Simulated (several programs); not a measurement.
**Many methods on one cell: Li3Bi (Fm-3m)**

Measured values to be reproduced:
- volume: 18.98 Å³ an atom (from the lattice constants; cubic a; a printed reference work on alkali pnictide and copper silver chalcogenide semiconductors)

A 4-atom cell of Li3Bi (Fm-3m) from a materials database, relaxed with r2SCAN in the unnamed code, was computed with several methods. It is cubic, Fm-3m (No. 225); a = 6.701 Å in the conventional setting, 18.81 Å³ an atom. Li is surrounded by 4 Li at 2.90 Å and 4 Bi at 2.90 Å; Li is surrounded by 8 Li at 2.90 Å and 6 Bi at 3.35 Å; Bi is surrounded by 14 Li at 2.90–3.35 Å. Calculated for a static, non-magnetic cell.

```cif
data_structure
_symmetry_space_group_name_H-M 'P 1'
_symmetry_Int_Tables_number 1
_cell_length_a 4.7386
_cell_length_b 4.7386
_cell_length_c 4.7386
_cell_angle_alpha 60.000
_cell_angle_beta 60.000
_cell_angle_gamma 60.000
_cell_volume 75.24
loop_
_atom_site_label
_atom_site_type_symbol
_atom_site_fract_x
_atom_site_fract_y
_atom_site_fract_z
_atom_site_occupancy
Li1 Li 0.75000 0.75000 0.75000 1
Li2 Li 0.50000 0.50000 0.50000 1
Li3 Li 0.25000 0.25000 0.25000 1
Bi1 Bi 0.00000 0.00000 0.00000 1
```

Gaps and times are for a single point on this cell; volume and bulk modulus come from each method's own relaxation or energy curve at fixed shape. Times are rough, from shared hosts (AMD EPYC 7R13 Processor; Arm Neoverse V1; Arm Neoverse V2). A dagger marks a closed or tiny gap in a crystal that DFT finds insulating: a failure of the method or a wrong SCF state. GFN1-xTB (tblite), GFN2-xTB (tblite) treat a cluster of cells at its zone centre, which samples few k points: where these miss a band edge, the gap comes out too large for that reason alone. Gaps from k meshes are read at a limited set of points (mesh, symmetry points, PBE's band edges), so each method's own least gap may be somewhat smaller. xTB and the PM methods were fitted mostly to molecules, and can miss a solid's gap by electronvolts. Minimal bases can be far off for gaps. Times of the plane-wave ladder aren't listed, since it ran on unlike processors and cards. GLLB-SC's gap includes the derivative discontinuity. G0W0 is at finite bands, cutoff and mesh. d marks a direct gap, i an indirect one (no mark: not told apart), a dash a value that wasn't computed or didn't pass its checks.

| method | kind | gap (eV) | own volume (Å³/atom) | bulk modulus (GPa) | atoms computed | processor time |
| --- | --- | --- | --- | --- | --- | --- |
| PBEsol | semilocal | – | 18.40 | – | 4 | – |
| light PBE (260 eV and a coarse mesh) | light plane-wave | 0.32 i | – | – | 4 | 0.94 s |
| LDA | semilocal | 0.42 i | 17.46 | – | 4 | – |
| PBE | semilocal | 0.37 i | 18.99 | 28 | 4 | – |
| PBE/single zeta (GPAW) | small basis | overlap 0.44† | – | – | 4 | – |
| r2SCAN | semilocal | 0.76 i | 18.81 | 30 | 4 | – |
| GFN1-xTB (tblite) | tight binding | 0.00† | – | – | cluster | – |
| GFN2-xTB (tblite) | tight binding | 0.00† | 20.21 | 41 | cluster | – |
| GLLB-SC (GPAW) | model potential | 1.16 | – | – | 4 | – |
| G0W0@r2SCAN (300 eV screening cutoff) | many-body | 1.11 | – | – | 4 | – |
| G0W0@HSE06 (220 eV screening cutoff) | many-body | 1.11 | – | – | 4 | – |
| PBE/SZV (CP2K) | small basis | overlap 0.76† | – | – | 4 | – |
| G0W0@PBE0 (220 eV screening cutoff) | many-body | 1.26 | – | – | 4 | – |
| LC-ωPBE | hybrid | 4.54 i | – | – | 4 | – |
| PBE+SOC | semilocal | overlap 0.18 | – | – | 4 | – |
| PBE/DZVP (CP2K) | small basis | 0.37 i | 19.34 | 28 | 4 | – |
| HSE06 | hybrid | 0.81 i | 18.56 | – | 4 | – |
| PBE0 | hybrid | 1.40 i | – | – | 4 | – |
| Hartree-Fock | exact exchange | 5.30 i | – | – | 4 | – |
| G0W0@LDA (140 eV screening cutoff) | many-body | 0.86 | – | – | 4 | – |
| DDH-PBE0 | hybrid | 0.66 i | – | – | 4 | – |
| HSE06+SOC | hybrid | 0.20 i | – | – | 4 | – |
| G0W0@PBE (220 eV screening cutoff) | many-body | 0.91 | – | – | 4 | – |

Against HSE06 (0.81 eV) and with closed or daggered gaps left aside, the nearest gap at the points sampled is that of r2SCAN (-0.05 eV) and the farthest that of Hartree-Fock (+4.49 eV). HSE06 is only a yardstick of convenience, and nearness to it can be luck.

Volumes against r2SCAN's: PBEsol -2.2 %, LDA -7.2 %, PBE +1.0 %, GFN2-xTB (tblite) +7.4 %, PBE/DZVP (CP2K) +2.8 %, HSE06 -1.3 %.

Runs without a result: PM7 (MOPAC) (single point).

Comparison with experiment:
- Volume, measured 18.98 Å³ an atom: PBEsol -3.1 %, LDA -8.0 %, PBE 0.0 %, r2SCAN -0.9 %, GFN2-xTB (tblite) +6.4 %, PBE/DZVP (CP2K) +1.9 %, HSE06 -2.3 %.
The calculations are for a static lattice; samples hold vibrations, temperature and, in optical gaps, excitons. A measured value is shown where most reports agree with it, and only for the quantities listed.

Only the rows marked +SOC include spin-orbit coupling.
